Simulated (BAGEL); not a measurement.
# BH (SMILES [BH]): a chain of runs

Wanted: a single-point energy (HF/def2-TZVP), then a single-point energy (NEVPT2(2,2)/def2-TZVP), then a single-point energy (CASPT2(2,2)/def2-TZVP) of BH. 

Program for the calculation: BAGEL 1.2.2.

1 further run of the same task is left out (set aside as unsound or not needed).

**Experimental background.**

The sharpest test is rotational. For ¹¹BH in its ground state, X¹Σ⁺ (v=0), the J=1–0 transition lies at 708309.211 MHz with hyperfine structure removed, uncertain by 9 kHz [5]. It was measured by millimetre-wave spectroscopy with fluorescence detection, in a supersonic beam made by photodissociating diborane in argon [5]. The frequency is close to 2B₀, not B₀ itself.

The same work gives ground-state ¹¹B constants: a quadrupole coupling eq₀Q of −6.43 ± 0.05 MHz and a nuclear spin-rotation constant of 0.410 ± 0.005 MHz [5]. Both test a calculation to about 1%.

Constants for the excited A¹Π (v=0) state come from fitting six components to the optical R(0) line [5] and are much coarser. The ¹¹B quadrupole couplings are eq₀Q = 30 ± 6 MHz and eq₂Q = −27 ± 6 MHz [5], good only for a rough comparison, and the sign and size of eq₂Q depend on the convention used to define it. The nuclear spin–electron orbital constants are 108 ± 11 MHz for ¹¹B and 36 ± 5 MHz for ¹H [5].

Reference works give a bond length of 1.232 Å [4] or 1.233 Å [6], and a harmonic frequency ωₑ of 2366.9 cm⁻¹ [4]. The latter compares directly with a computed harmonic frequency, not with an observed fundamental.

The compiled thermochemistry is looser. The standard enthalpy of formation of the gas is given as 443 ± 8 kJ/mol [1]; an older figure is 449.61 kJ/mol at 298 K [2, 3], with 446.4 kJ/mol at 0 K [3]. The older 298 K figure falls within the uncertainty of the first, so these values cannot separate methods that differ by a few kJ/mol.

The compiled bond enthalpy at 298 K is 79 ± 1 kcal/mol [7], and the atomization energy is 79.1 kcal/mol [8]. Both are old and appear low, since later work gives about 82 kcal/mol.

Zero-point motion, absent from a static calculation, lowers the dissociation energy by roughly 3 kcal/mol and the rotational frequency by roughly 2%.

Sources

[1] a printed reference work, on thermochemical and electrochemical data tables
[2] a printed reference work, on thermochemical data of aluminium and boron compounds
[3] a printed reference work, on gas-phase heats of formation of small molecules
[4] a printed reference work, on ab initio calculations of small molecule properties
[5] "Vibrational branching ratios and hyperfine structure of $^{11}$BH and its suitability for laser cooling" (2014, arXiv:1404.6174)
[6] a printed reference work, on bond force constants and lengths of diatomic molecules
[7] a printed reference work, on ionic radii and diatomic bond strengths tables
[8] a printed reference work, on bond energies and atomization of binary compounds

This is context; the session makes no direct comparison.

## Step 1: Starting point

BH: 2 atoms, total charge 0, spin state singlet. SMILES: `[BH]`. The B1–H2 distance was set to 1.047 Å, away from the relaxed value.

Bond lengths: B1–H2 1.047 Å.

## Step 2: The energy at HF/def2-TZVP (density fitting with svp-jkfit) (run 1)

File calc.json:

```json
{ "bagel": [

{
  "title": "molecule",
  "basis": "def2-tzvp.json",
  "df_basis": "svp-jkfit",
  "angstrom": false,
  "geometry": [
    { "atom": "B", "xyz": [     0.00000000,     0.00000000,     0.34941036 ] },
    { "atom": "H", "xyz": [     0.00000000,     0.00000000,     2.32889848 ] }
  ]
},

{
  "title": "hf"
},

{
  "title": "print",
  "file": "orbitals.molden",
  "orbitals": true
}

]}
```

The basis set def2-TZVP is read from a file made from the Basis Set Exchange's data (not shown).

Started as:

```bash
$ BAGEL_NUM_THREADS=1 BAGEL calc.json > calc.out
```

What it wrote:

```text
* using 1 threads per process

  ===============================================================
  ===============================================================

  *** Geometry ***

  { "atom" : "B", "xyz" : [      0.000000,      0.000000,      0.349410 ] },
  { "atom" : "H", "xyz" : [      0.000000,      0.000000,      2.328898 ] },

  Number of auxiliary basis functions:       93

  Since a DF basis is specified, we compute 2- and 3-index integrals:
    o Being stored without compression. Storage requirement is 0.001 GB

  Number of basis functions:       37
  Number of electrons      :        6

    * METHOD: MOLECULE                             0.02

  *** RHF ***

  === Nuclear Repulsion ===
     2.5259055356

      * DIIS with orbital gradients will be used.

  === RHF iteration (def2-tzvp.json) ===
      0        -25.09759908          0.01218361           0.00
      1        -25.11251848          0.00323030           0.00
      2        -25.11435177          0.00053325           0.00
      3        -25.11444603          0.00013403           0.00
      4        -25.11445396          0.00001043           0.00
      5        -25.11445401          0.00000160           0.00
      6        -25.11445401          0.00000012           0.00
      7        -25.11445401          0.00000001           0.00
      8        -25.11445401          0.00000000           0.00
    * SCF iteration converged.

    * Permanent dipole moment:
           (   -0.000000,     0.000000,    -0.883669) a.u.

    * METHOD: HF                                   0.03

    * METHOD: PRINT                                0.00

  ===============================================================
```

Run time: 0.22 s. Hardware: 1 thread of Arm Neoverse V1, shared host.

## Step 3: The energy at NEVPT2(2,2)/def2-TZVP (density fitting with svp-jkfit) (run 2)

File calc.json:

```json
{ "bagel" : [

{
  "title" : "molecule",
  "basis" : "def2-tzvp.json",
  "df_basis" : "svp-jkfit",
  "geometry" : [
    { "atom" : "B", "xyz" : [     0.00000000,     0.00000000,     0.34941036 ] },
    { "atom" : "H", "xyz" : [     0.00000000,     0.00000000,     2.32889848 ] }
  ]
},

{ "title" : "hf" },

{ "title" : "nevpt2", "nstate" : 1, "nact" : 2, "nclosed" : 2, "active" : [2, 10], "maxiter" : 200, "natocc" : true, "ncore" : 1 },

{ "title" : "print", "file" : "orbitals.molden", "orbitals" : true }

]}
```

The basis set def2-TZVP is read from a file made from the Basis Set Exchange's data (not shown).

Started as:

```bash
$ BAGEL_NUM_THREADS=1 BAGEL calc.json > calc.out
```

What it wrote:

```text
* using 1 threads per process

  ===============================================================
  ===============================================================

  *** Geometry ***

  { "atom" : "B", "xyz" : [      0.000000,      0.000000,      0.349410 ] },
  { "atom" : "H", "xyz" : [      0.000000,      0.000000,      2.328898 ] },

  Number of auxiliary basis functions:       93

  Since a DF basis is specified, we compute 2- and 3-index integrals:
    o Being stored without compression. Storage requirement is 0.001 GB

  Number of basis functions:       37
  Number of electrons      :        6

    * METHOD: MOLECULE                             0.01

  *** RHF ***

  === Nuclear Repulsion ===
     2.5259055356

      * DIIS with orbital gradients will be used.

  === RHF iteration (def2-tzvp.json) ===
      0        -25.09759908          0.01218361           0.00
      1        -25.11251848          0.00323030           0.00
      2        -25.11435177          0.00053325           0.00
      3        -25.11444603          0.00013403           0.00
      4        -25.11445396          0.00001043           0.00
      5        -25.11445401          0.00000160           0.00
      6        -25.11445401          0.00000012           0.00
      7        -25.11445401          0.00000001           0.00
      8        -25.11445401          0.00000000           0.00
    * SCF iteration converged.

    * Permanent dipole moment:
           (   -0.000000,     0.000000,    -0.883669) a.u.

    * METHOD: HF                                   0.03

    * freezing 1 orbital
  ---------------------------
      CASSCF calculation
  ---------------------------

    ==== Active orbitals : =====
         Orbital 2
         Orbital 10
    ============================

    * nstate   :      1
    * nclosed  :      2
    * nact     :      2
    * nvirt    :     33
  === CASSCF iteration (def2-tzvp.json) ===

    * Using the second-order algorithm

      0  0       -25.11492078     3.39e-04      0.00

      1  0       -25.12390664     2.61e-03      0.01

      2  0       -25.12591602     1.25e-03      0.01

      3  0       -25.12595497     1.43e-04      0.01

      4  0       -25.12595578     3.08e-05      0.01

      5  0       -25.12595581     6.79e-06      0.01

      6  0       -25.12595581     1.52e-06      0.01

      7  0       -25.12595581     3.43e-07      0.01

      8  0       -25.12595581     7.78e-08      0.01

      9  0       -25.12595581     1.76e-08      0.01

     10  0       -25.12595581     4.01e-09      0.01

    * Second-order optimization converged. *

     guess   0:   closed 1.                   open ..

  === FCI iteration ===

      0  0       -25.11435059     7.78e-02      0.00
      1  0       -25.12595469     5.74e-04      0.00
      2  0 *     -25.12595581     2.57e-15      0.00

     * ci vector, state   0, <S^2> = 0.0000
       2.     0.9972312058
       .2    -0.0743634461

  === DF-NEVPT2 calculation ===

    * 3-index integral transformation done
    * assembly done

      NEVPT2 correlation energy:   -0.0566105149      0.01

          (+0)     -0.0277225624
          (+0)'    -0.0030119735
          (+1)     -0.0004534380
          (+1)'     0.0000000000
          (+2)     -0.0000836285
          (-1)     -0.0116226527
          (-1)'     0.0000000000
          (-2)     -0.0137162598

      NEVPT2 total energy:        -25.1825663230

    * METHOD: NEVPT2                               0.09

    * METHOD: PRINT                                0.00

  ===============================================================
```

Run time: 0.3 s. Hardware: 1 thread of Arm Neoverse V1, shared host.

## Step 4: A single-point energy at CASPT2(2,2)/def2-TZVP (density fitting with svp-jkfit) (run 3)

File job.json:

```json
{ "bagel": [

{
  "title": "molecule",
  "basis": "def2-tzvp.json",
  "df_basis": "svp-jkfit",
  "angstrom": false,
  "geometry": [
    { "atom": "B", "xyz": [     0.00000000,     0.00000000,     0.34941036 ] },
    { "atom": "H", "xyz": [     0.00000000,     0.00000000,     2.32889848 ] }
  ]
},

{
  "title": "hf"
},

{
  "title": "casscf",
  "nstate": 1,
  "nact": 2,
  "nclosed": 2,
  "active": [2, 10],
  "maxiter": 200,
  "natocc": true
},

{
  "title": "print",
  "file": "orbitals.molden",
  "orbitals": true
},

{
  "title": "smith",
  "method": "caspt2",
  "ms": true,
  "xms": true,
  "sssr": true,
  "shift": 0.2,
  "shift_imag": true,
  "ncore": 1
}

]}
```

The basis set def2-TZVP is read from a file made from the Basis Set Exchange's data (not shown).

Started as:

```bash
$ BAGEL_NUM_THREADS=1 BAGEL job.json > job.out
```

What it wrote:

```text
* using 1 threads per process

  ===============================================================
  ===============================================================

  *** Geometry ***

  { "atom" : "B", "xyz" : [      0.000000,      0.000000,      0.349410 ] },
  { "atom" : "H", "xyz" : [      0.000000,      0.000000,      2.328898 ] },

  Number of auxiliary basis functions:       93

  Since a DF basis is specified, we compute 2- and 3-index integrals:
    o Being stored without compression. Storage requirement is 0.001 GB

  Number of basis functions:       37
  Number of electrons      :        6

    * METHOD: MOLECULE                             0.01

  *** RHF ***

  === Nuclear Repulsion ===
     2.5259055356

      * DIIS with orbital gradients will be used.

  === RHF iteration (def2-tzvp.json) ===
      0        -25.09759908          0.01218361           0.00
      1        -25.11251848          0.00323030           0.00
      2        -25.11435177          0.00053325           0.00
      3        -25.11444603          0.00013403           0.00
      4        -25.11445396          0.00001043           0.00
      5        -25.11445401          0.00000160           0.00
      6        -25.11445401          0.00000012           0.00
      7        -25.11445401          0.00000001           0.00
      8        -25.11445401          0.00000000           0.00
    * SCF iteration converged.

    * Permanent dipole moment:
           (   -0.000000,     0.000000,    -0.883669) a.u.

    * METHOD: HF                                   0.03

  ---------------------------
      CASSCF calculation
  ---------------------------

    ==== Active orbitals : =====
         Orbital 2
         Orbital 10
    ============================

    * nstate   :      1
    * nclosed  :      2
    * nact     :      2
    * nvirt    :     33
  === CASSCF iteration (def2-tzvp.json) ===

    * Using the second-order algorithm

      0  0       -25.11492078     3.39e-04      0.00

      1  0       -25.12390664     2.61e-03      0.01

      2  0       -25.12591602     1.25e-03      0.01

      3  0       -25.12595497     1.43e-04      0.01

      4  0       -25.12595578     3.08e-05      0.01

      5  0       -25.12595581     6.79e-06      0.01

      6  0       -25.12595581     1.52e-06      0.01

      7  0       -25.12595581     3.43e-07      0.01

      8  0       -25.12595581     7.78e-08      0.01

      9  0       -25.12595581     1.76e-08      0.01

     10  0       -25.12595581     4.01e-09      0.01

    * Second-order optimization converged. *

     guess   0:   closed 1.                   open ..

  === FCI iteration ===

      0  0       -25.11435059     7.78e-02      0.00
      1  0       -25.12595469     5.74e-04      0.00
      2  0 *     -25.12595581     2.57e-15      0.00

     * ci vector, state   0, <S^2> = 0.0000
       2.     0.9972312058
       .2    -0.0743634461

    * METHOD: CASSCF                               0.08

    * METHOD: PRINT                                0.00

  === SMITH program ===

    * freezing 1 orbital

    * Approximate memory requirement for SMITH calulation per MPI process:
      o Storage requirement for T-amplitude, lambda, and residual is 0.00 GB
      o Storage requirement for MO integrals is 0.00 GB
    * Calculating and saving rdm4f

    * Zeroth order energy : state  0       -1.2141749539

    * CASPT2 iteration is performed using orthogonal basis

      -------------------------------------------  CASPT2 iteration  ---------------------------------------------------
       #      aibj      arbs      arbi      airj      risj      airs      arst      rist         Etot      error   time
      ------------------------------------------------------------------------------------------------------------------

       0  -0.02714  -0.01620  -0.01114  -0.00061  -0.00014  -0.00264  -0.00000  -0.00000   -0.0578740  0.0048853   0.01
       1  -0.02777  -0.01638  -0.01129  -0.00067  -0.00017  -0.00282  -0.00000  -0.00000   -0.0591142  0.0011073   0.01
       2  -0.02781  -0.01639  -0.01127  -0.00069  -0.00017  -0.00284  -0.00000  -0.00000   -0.0591819  0.0003304   0.01
       3  -0.02781  -0.01639  -0.01128  -0.00069  -0.00018  -0.00285   0.00000  -0.00000   -0.0591864  0.0000942   0.01
       4  -0.02781  -0.01639  -0.01128  -0.00069  -0.00018  -0.00284   0.00000  -0.00000   -0.0591868  0.0000242   0.01
       5  -0.02781  -0.01639  -0.01128  -0.00069  -0.00018  -0.00284  -0.00000  -0.00000   -0.0591869  0.0000053   0.01
       6  -0.02781  -0.01639  -0.01128  -0.00069  -0.00018  -0.00284   0.00000  -0.00000   -0.0591869  0.0000014   0.01
       7  -0.02781  -0.01639  -0.01128  -0.00069  -0.00018  -0.00284  -0.00000  -0.00000   -0.0591869  0.0000003   0.01

      ------------------------------------------------------------------------------------------------------------------

    * CASPT2 energy : state  0      -25.1858879864
        w/o shift correction        -25.1851426841
        reference weight              0.9712767410

    * METHOD: SMITH                                0.08

  ===============================================================
```

Wall time 0.36 s (1 thread of Arm Neoverse V1, shared host).

## Step 5: Outcome

| quantity | value |
| --- | --- |
| run 1, HF/def2-TZVP: total energy | -25.11445 Eh |
| run 1, HF/def2-TZVP: dipole moment | 2.25 D |
| run 1, HF/def2-TZVP: HOMO energy | -9.33 eV |
| run 1, HF/def2-TZVP: LUMO energy | 1.24 eV |
| run 1, HF/def2-TZVP: HOMO–LUMO gap | 10.58 eV |
| run 2, NEVPT2(2,2)/def2-TZVP: total energy | -25.18257 Eh |
| run 3, CASPT2(2,2)/def2-TZVP: total energy | -25.18589 Eh |
